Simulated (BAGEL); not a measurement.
# CH3N (methanimine) at 6 levels

We compute a comparison of 6 runs (HF/STO-3G, HF/3-21G, HF/def2-SVP, B3LYP/6-31G*, RI-MP2/def2-SVPD) of CH3N (methanimine). 

The calculation is run with BAGEL 1.2.2.

1 further run of the same task is left out (it didn't finish).

**Experimental background.**

The vibrational fundamentals are the best established values. They were measured by infrared absorption at $3.2\ \mathrm{K}$ on molecules isolated in solid para-hydrogen [2]. The matrix was deposited from methylamine, $\mathrm{Cl_2}$ and para-hydrogen, then photolysed to release Cl atoms and irradiated in the infrared [2]. Nine lines were assigned to methanimine, whose spectrum in this host was already known [2]; they match the nine modes of the molecule.

The N–H stretch lies at $3260.2\ \mathrm{cm^{-1}}$ and the two C–H stretches at $3022.4$ and $2912.1\ \mathrm{cm^{-1}}$ [2]. The C=N stretch is at $1637.4\ \mathrm{cm^{-1}}$, the $\mathrm{CH_2}$ scissor at $1450.2\ \mathrm{cm^{-1}}$ and the H–N–C bend at $1343.3\ \mathrm{cm^{-1}}$ [2]. The three lowest fundamentals are at $1125.1$, $1060.3$ and $1056.9\ \mathrm{cm^{-1}}$ [2]. The last two are an in-plane and an out-of-plane mode, so they are better matched by symmetry than by order.

Para-hydrogen perturbs the molecule little, and the gas-phase band origins lie within about $3\ \mathrm{cm^{-1}}$ of these lines. Anharmonicity matters far more: harmonic wavenumbers lie above the fundamentals, by roughly $100$ to $200\ \mathrm{cm^{-1}}$ for the N–H and C–H stretches and by some tens or less for the other modes.

The geometry comes from reference works and is not a fine test of a calculation. The C=N bond length is $1.273\ \mathrm{Å}$ and the N–H length $1.023\ \mathrm{Å}$ [4]; the H–N–C angle is $110.5^\circ$ [3].

The compiled first ionisation energy is $9.9\ \mathrm{eV}$ [1]. This is close to the known adiabatic threshold; the vertical energy is higher by about half an electronvolt.

The separate C–H lengths are doubtful. An older structure gives $1.081\ \mathrm{Å}$ for the bond anti to N–H and $1.103\ \mathrm{Å}$ for the syn bond [4]. The syn bond is indeed the longer, but the difference of $0.022\ \mathrm{Å}$ is several times too large. Their mean, $1.092\ \mathrm{Å}$, is the safer figure for comparison.

Sources

[1] a printed reference work, on gas-phase proton affinities and ionisation energies
[2] "A chemical link between methylamine and methylene imine and implications for interstellar glycine formation" (2022, doi:10.1038/s42004-022-00677-5)
[3] a printed reference work, on equilibrium geometries of small hydride molecules
[4] a printed reference work, on calculated and experimental geometries of small molecules

This is context; the session makes no direct comparison.

### 1 Starting point

The species is CH3N (5 atoms), meant as a singlet with charge 0. SMILES: `C=N`. Geometry: relaxed at PBE0-D4/def2-TZVP.

Bond lengths: C1–N2 1.261 Å, C1–H3 1.096 Å, C1–H4 1.092 Å, N2–H5 1.021 Å. Angles: C1–N2–H5 111.0°, N2–C1–H3 124.9°, N2–C1–H4 118.8°, H3–C1–H4 116.3°.

### 2 A single-point energy at HF/STO-3G (run 1)

The input, input.json:

```json
{ "bagel": [

{
  "title": "molecule",
  "basis": "sto-3g",
  "df_basis": "qzvpp-jkfit",
  "angstrom": true,
  "geometry": [
    { "atom": "C", "xyz": [      -0.037200,      -0.386500,       0.038000 ] },
    { "atom": "N", "xyz": [       0.623200,       0.654300,      -0.225900 ] },
    { "atom": "H", "xyz": [      -1.090200,      -0.400600,       0.342700 ] },
    { "atom": "H", "xyz": [       0.457500,      -1.356900,      -0.036200 ] },
    { "atom": "H", "xyz": [       0.046700,       1.489800,      -0.118600 ] }
  ]
},

{ "title": "hf", "charge": 0, "df": false },

{ "title": "print", "file": "orbitals.molden", "orbitals": true }

]}
```

Started as:

```sh
BAGEL_NUM_THREADS=1 BAGEL input.json > input.out
```

What it wrote:

```text
* using 1 threads per process

  ===============================================================
  ===============================================================

  *** Geometry ***

  { "atom" : "C", "xyz" : [     -0.070298,     -0.730379,      0.071810 ] },
  { "atom" : "N", "xyz" : [      1.177677,      1.236448,     -0.426889 ] },
  { "atom" : "H", "xyz" : [     -2.060179,     -0.757024,      0.647609 ] },
  { "atom" : "H", "xyz" : [      0.864550,     -2.564169,     -0.068408 ] },
  { "atom" : "H", "xyz" : [      0.088250,      2.815314,     -0.224122 ] },

  Number of auxiliary basis functions:      206

  Since a DF basis is specified, we compute 2- and 3-index integrals:
    o Being stored without compression. Storage requirement is 0.000 GB

  Number of basis functions:       13
  Number of electrons      :       16

    * METHOD: MOLECULE                             0.03

  *** RHF ***

  === Nuclear Repulsion ===
    33.0519171854

      * DIIS with orbital gradients will be used.

  === RHF iteration (sto-3g) ===
      0        -92.65812208          0.04556108           0.00
      1        -92.80200518          0.01590419           0.00
      2        -92.81834844          0.00655141           0.00
      3        -92.82166349          0.00132848           0.00
      4        -92.82192209          0.00044697           0.00
      5        -92.82195033          0.00007061           0.00
      6        -92.82195097          0.00001008           0.00
      7        -92.82195098          0.00000193           0.00
      8        -92.82195098          0.00000019           0.00
      9        -92.82195098          0.00000004           0.00
     10        -92.82195098          0.00000001           0.00
     11        -92.82195098          0.00000000           0.00
    * SCF iteration converged.

    * Permanent dipole moment:
           (    0.688202,     0.067960,    -0.203275) a.u.

    * METHOD: HF                                   0.08

    * METHOD: PRINT                                0.00

  ===============================================================
```

It took 0.32 s on 1 thread of Intel Xeon Platinum 8488C (Sapphire Rapids), shared host; peak memory 0.081 GiB.

### 3 The energy at HF/3-21G (run 2)

The input, input.json:

```json
{ "bagel": [

{
  "title": "molecule",
  "basis": "3-21g",
  "df_basis": "qzvpp-jkfit",
  "angstrom": true,
  "geometry": [
    { "atom": "C", "xyz": [   -0.037200,   -0.386500,    0.038000 ] },
    { "atom": "N", "xyz": [    0.623200,    0.654300,   -0.225900 ] },
    { "atom": "H", "xyz": [   -1.090200,   -0.400600,    0.342700 ] },
    { "atom": "H", "xyz": [    0.457500,   -1.356900,   -0.036200 ] },
    { "atom": "H", "xyz": [    0.046700,    1.489800,   -0.118600 ] }
  ]
},
{ "title": "hf", "df": false },
{ "title": "print", "file": "orbitals.molden", "orbitals": true }

]}
```

Started as:

```sh
BAGEL_NUM_THREADS=1 BAGEL input.json > input.out
```

What it wrote:

```text
* using 1 threads per process

  ===============================================================
  ===============================================================

  *** Geometry ***

  { "atom" : "C", "xyz" : [     -0.070298,     -0.730379,      0.071810 ] },
  { "atom" : "N", "xyz" : [      1.177677,      1.236448,     -0.426889 ] },
  { "atom" : "H", "xyz" : [     -2.060179,     -0.757024,      0.647609 ] },
  { "atom" : "H", "xyz" : [      0.864550,     -2.564169,     -0.068408 ] },
  { "atom" : "H", "xyz" : [      0.088250,      2.815314,     -0.224122 ] },

  Number of auxiliary basis functions:      206

  Since a DF basis is specified, we compute 2- and 3-index integrals:
    o Being stored without compression. Storage requirement is 0.001 GB

  Number of basis functions:       24
  Number of electrons      :       16

    * METHOD: MOLECULE                             0.03

  *** RHF ***

  === Nuclear Repulsion ===
    33.0519171854

      * DIIS with orbital gradients will be used.

  === RHF iteration (3-21g) ===
      0        -89.13911311          0.10185791           0.00
      1        -92.15938406          0.16282464           0.00
      2        -93.19587149          0.07340011           0.00
      3        -93.46799005          0.01906073           0.00
      4        -93.49234006          0.00392424           0.00
      5        -93.49349717          0.00149128           0.00
      6        -93.49381445          0.00044230           0.00
      7        -93.49383654          0.00004544           0.00
      8        -93.49383676          0.00000970           0.00
      9        -93.49383677          0.00000195           0.00
     10        -93.49383677          0.00000039           0.00
     11        -93.49383677          0.00000008           0.00
     12        -93.49383677          0.00000002           0.00
     13        -93.49383677          0.00000000           0.00
    * SCF iteration converged.

    * Permanent dipole moment:
           (    0.853006,     0.131323,    -0.255276) a.u.

    * METHOD: HF                                   0.10

    * METHOD: PRINT                                0.00

  ===============================================================
```

Wall time 0.34 s (1 thread of Intel Xeon Platinum 8488C (Sapphire Rapids), shared host); peak memory 0.081 GiB.

Runs 3 to 4 aren't shown in full; the table further down has their settings and results.

### 4 Energy and gradient at B3LYP/6-31G(d) (density fitting with qzvpp-jkfit, Cartesian functions) (run 5)

input.json: that of step 3 with these lines changed.

```diff
@@ -4,5 +4,6 @@
   "title": "molecule",
-  "basis": "3-21g",
+  "basis": "6-31gs.json",
   "df_basis": "qzvpp-jkfit",
-  "angstrom": true,
+  "angstrom": "true",
+  "cartesian": "true",
   "geometry": [
@@ -15,4 +16,11 @@
 },
-{ "title": "hf", "df": false },
-{ "title": "print", "file": "orbitals.molden", "orbitals": true }
+{
+  "title": "force",
+  "method": [
+    {
+      "title": "ks",
+      "xc_func": "b3lyp"
+    }
+  ]
+}
```

The basis set 6-31G* is read from a file made from the Basis Set Exchange's data (not shown).

Started as:

```sh
BAGEL_NUM_THREADS=1 BAGEL input.json > input.out
```

What it wrote:

```text
* using 1 threads per process

  ===============================================================
  ===============================================================

  Cartesian basis functions are used
  *** Geometry ***

  { "atom" : "C", "xyz" : [     -0.070298,     -0.730379,      0.071810 ] },
  { "atom" : "N", "xyz" : [      1.177677,      1.236448,     -0.426889 ] },
  { "atom" : "H", "xyz" : [     -2.060179,     -0.757024,      0.647609 ] },
  { "atom" : "H", "xyz" : [      0.864550,     -2.564169,     -0.068408 ] },
  { "atom" : "H", "xyz" : [      0.088250,      2.815314,     -0.224122 ] },

  Number of auxiliary basis functions:      242

  Since a DF basis is specified, we compute 2- and 3-index integrals:
    o Being stored without compression. Storage requirement is 0.003 GB

  Number of basis functions:       36
  Number of electrons      :       16

    * METHOD: MOLECULE                             0.04

  The gradients will be computed analytically.

  *** Kohn-Sham DFT ***

    * Removing 7318 points whose weight is below 1.00e-10
    * Grid points: 67212

  === Nuclear Repulsion ===
    33.0519171854

       - DIIS with orbital gradients will be used.

  === KS iteration (b3lyp / 6-31gs.json) ===
      0        -80.24639007          0.21199960           0.08
      1        -80.65555310          0.19259644           0.07
      2        -80.48871108          0.21644707           0.06
      3        -93.80352236          0.08858064           0.06
      4        -93.98090908          0.07959834           0.06
      5        -94.43668980          0.04359907           0.06
      6        -94.57471278          0.02412159           0.06
      7        -94.62445283          0.00486766           0.07
      8        -94.62701374          0.00050230           0.06
      9        -94.62703889          0.00011208           0.06
     10        -94.62704000          0.00002468           0.06
     11        -94.62704005          0.00000665           0.06
     12        -94.62704005          0.00000076           0.06
     13        -94.62704005          0.00000014           0.06
     14        -94.62704005          0.00000007           0.07
     15        -94.62704005          0.00000001           0.06
     16        -94.62704005          0.00000000           0.06
    * SCF iteration converged.

    * Permanent dipole moment:
           (    0.726189,     0.121124,    -0.217982) a.u.

  * Nuclear energy gradient

    o Atom   0
        x          0.0067501847
        y          0.0076202439
        z         -0.0024859692
    o Atom   1
        x         -0.0115424872
        y         -0.0075607774
        z          0.0038676445
    o Atom   2
        x          0.0019162501
        y          0.0019213041
        z         -0.0006871308
    o Atom   3
        x         -0.0000253276
        y          0.0014931419
        z         -0.0000980869
    o Atom   4
        x          0.0029052574
        y         -0.0034750555
        z         -0.0005937696
  * Gradient computed with                              0.88

    * METHOD: FORCE                                2.11

  ===============================================================
```

Wall time 2.4 s (1 thread of Intel Xeon Platinum 8488C (Sapphire Rapids), shared host); peak memory 0.29 GiB.

### 5 Energy and gradient at RI-MP2/def2-SVPD (density fitting with qzvpp-jkfit, cc-pv5z-ri for correlation) (run 6)

The input, input.json:

```json
{ "bagel" : [

{
  "title" : "molecule",
  "basis" : "def2-svpd.json",
  "df_basis" : "qzvpp-jkfit",
  "angstrom" : true,
  "geometry" : [
    { "atom" : "C", "xyz" : [   -0.037200,   -0.386500,    0.038000 ] },
    { "atom" : "N", "xyz" : [    0.623200,    0.654300,   -0.225900 ] },
    { "atom" : "H", "xyz" : [   -1.090200,   -0.400600,    0.342700 ] },
    { "atom" : "H", "xyz" : [    0.457500,   -1.356900,   -0.036200 ] },
    { "atom" : "H", "xyz" : [    0.046700,    1.489800,   -0.118600 ] }
  ]
},
{
  "title" : "force",
  "method" : [
    { "title" : "mp2", "ncore" : 2, "aux_basis" : "cc-pv5z-ri" }
  ]
}

]}
```

The basis set def2-SVPD is read from a file made from the Basis Set Exchange's data (not shown).

Started as:

```sh
BAGEL_NUM_THREADS=1 BAGEL input.json > input.out
```

What it wrote:

```text
* using 1 threads per process

  ===============================================================
  ===============================================================

  *** Geometry ***

  { "atom" : "C", "xyz" : [     -0.070298,     -0.730379,      0.071810 ] },
  { "atom" : "N", "xyz" : [      1.177677,      1.236448,     -0.426889 ] },
  { "atom" : "H", "xyz" : [     -2.060179,     -0.757024,      0.647609 ] },
  { "atom" : "H", "xyz" : [      0.864550,     -2.564169,     -0.068408 ] },
  { "atom" : "H", "xyz" : [      0.088250,      2.815314,     -0.224122 ] },

  Number of auxiliary basis functions:      206

  Since a DF basis is specified, we compute 2- and 3-index integrals:
    o Being stored without compression. Storage requirement is 0.007 GB

  Number of basis functions:       64
  Number of electrons      :       16

    * METHOD: MOLECULE                             0.04

  The gradients will be computed analytically.

  *** RHF ***

  === Nuclear Repulsion ===
    33.0519171854

      * DIIS with orbital gradients will be used.

  === RHF iteration (def2-svpd.json) ===
      0        -93.86977385          0.02103610           0.01
      1        -93.93581773          0.01375502           0.00
      2        -93.96529047          0.00208757           0.00
      3        -93.96636129          0.00077548           0.00
      4        -93.96648635          0.00018880           0.00
      5        -93.96650678          0.00006261           0.00
      6        -93.96650906          0.00001353           0.00
      7        -93.96650915          0.00000250           0.00
      8        -93.96650915          0.00000081           0.00
      9        -93.96650915          0.00000021           0.01
     10        -93.96650915          0.00000007           0.01
     11        -93.96650915          0.00000002           0.01
     12        -93.96650915          0.00000001           0.00
    * SCF iteration converged.

    * Permanent dipole moment:
           (    0.806717,     0.229347,    -0.248842) a.u.

  === DF-MP2 calculation ===

    * freezing 2 orbitals
  Number of auxiliary basis functions:      659

  Since a DF basis is specified, we compute 2- and 3-index integrals:
    o Being stored without compression. Storage requirement is 0.022 GB

  Number of basis functions:       64
  Number of electrons      :       16

      MP2 correlation energy:   -0.3153346351

    * Permanent dipole moment: MP2 unrelaxed
           (    0.791133,     0.216143,    -0.243416) a.u.

  === Z-vector iteration ===

      0     0.00035140814974           0.00
      1     0.00010207124085           0.00
      2     0.00003113348712           0.00
      3     0.00000921481052           0.00
      4     0.00000243226481           0.00
      5     0.00000063884775           0.00
      6     0.00000016537420           0.00
      7     0.00000003430582           0.00
      8     0.00000000661228           0.00

    * Permanent dipole moment: MP2 relaxed
           (    0.751828,     0.177857,    -0.229379) a.u.

  * Nuclear energy gradient

    o Atom   0
        x          0.0116421375
        y          0.0211904036
        z         -0.0048546665
    o Atom   1
        x         -0.0145676280
        y         -0.0205941612
        z          0.0056563775
    o Atom   2
        x          0.0033160304
        y         -0.0006808236
        z         -0.0009072631
    o Atom   3
        x         -0.0015382096
        y          0.0031978299
        z          0.0002179349
    o Atom   4
        x          0.0011476697
        y         -0.0031132486
        z         -0.0001123828

    * METHOD: FORCE                                1.45

  ===============================================================
```

It took 1.7 s on 1 thread of Intel Xeon Platinum 8488C (Sapphire Rapids), shared host; peak memory 0.13 GiB.

### 6 All runs side by side

| run | level | integral approximation | Cartesian functions | energy (Eh) | dipole moment (D) | HOMO energy (eV) | LUMO energy (eV) | wall time |
| --- | --- | --- | --- | --- | --- | --- | --- | --- |
| 1 | HF/STO-3G | none | no | -92.821951 | 1.83 | -9.75 | 8.13 | 0.32 s |
| 2 | HF/3-21G | none | no | -93.493837 | 2.29 | -11.23 | 4.78 | 0.34 s |
| 3 | HF/def2-SVP | none | no | -93.959668 | 2.20 | -11.59 | 4.33 | 0.78 s |
| 4 | B3LYP/6-31G* (density fitting with qzvpp-jkfit, spherical functions) | qzvpp-jkfit | no | -94.624745 | 1.94 | -7.22 | -0.18 | 1.4 s |
| 5 | B3LYP/6-31G* (density fitting with qzvpp-jkfit, Cartesian functions) | qzvpp-jkfit | yes | -94.627040 | 1.95 | – | – | 2.4 s |
| 6 | RI-MP2/def2-SVPD (density fitting with qzvpp-jkfit, cc-pv5z-ri for correlation) | qzvpp-jkfit | no | -94.281844 | 2.05 | – | – | 1.7 s |

### 7 What came out

| quantity | value |
| --- | --- |
| run 6: total energy | -94.28184 Eh |
| run 6: dipole moment (of the density that the program reports) | 2.05 D |
| run 6: correlation energy (2 core orbitals frozen) | -315.3 mEh |
| run 6: largest force on an atom | 1.329 eV/Å |

What this shows: The dipole moment (its size) runs from 1.83 D (HF/STO-3G) to 2.29 D (HF/3-21G). Over runs 1, 2, 3, 4 the HOMO–LUMO gap runs from 7.04 eV (B3LYP/6-31G*) to 17.88 eV (HF/STO-3G). The two ends differ in method and basis. In run 1 the basis is minimal, so the values are rough. All runs together took 6.9 s, the longest 2.4 s.
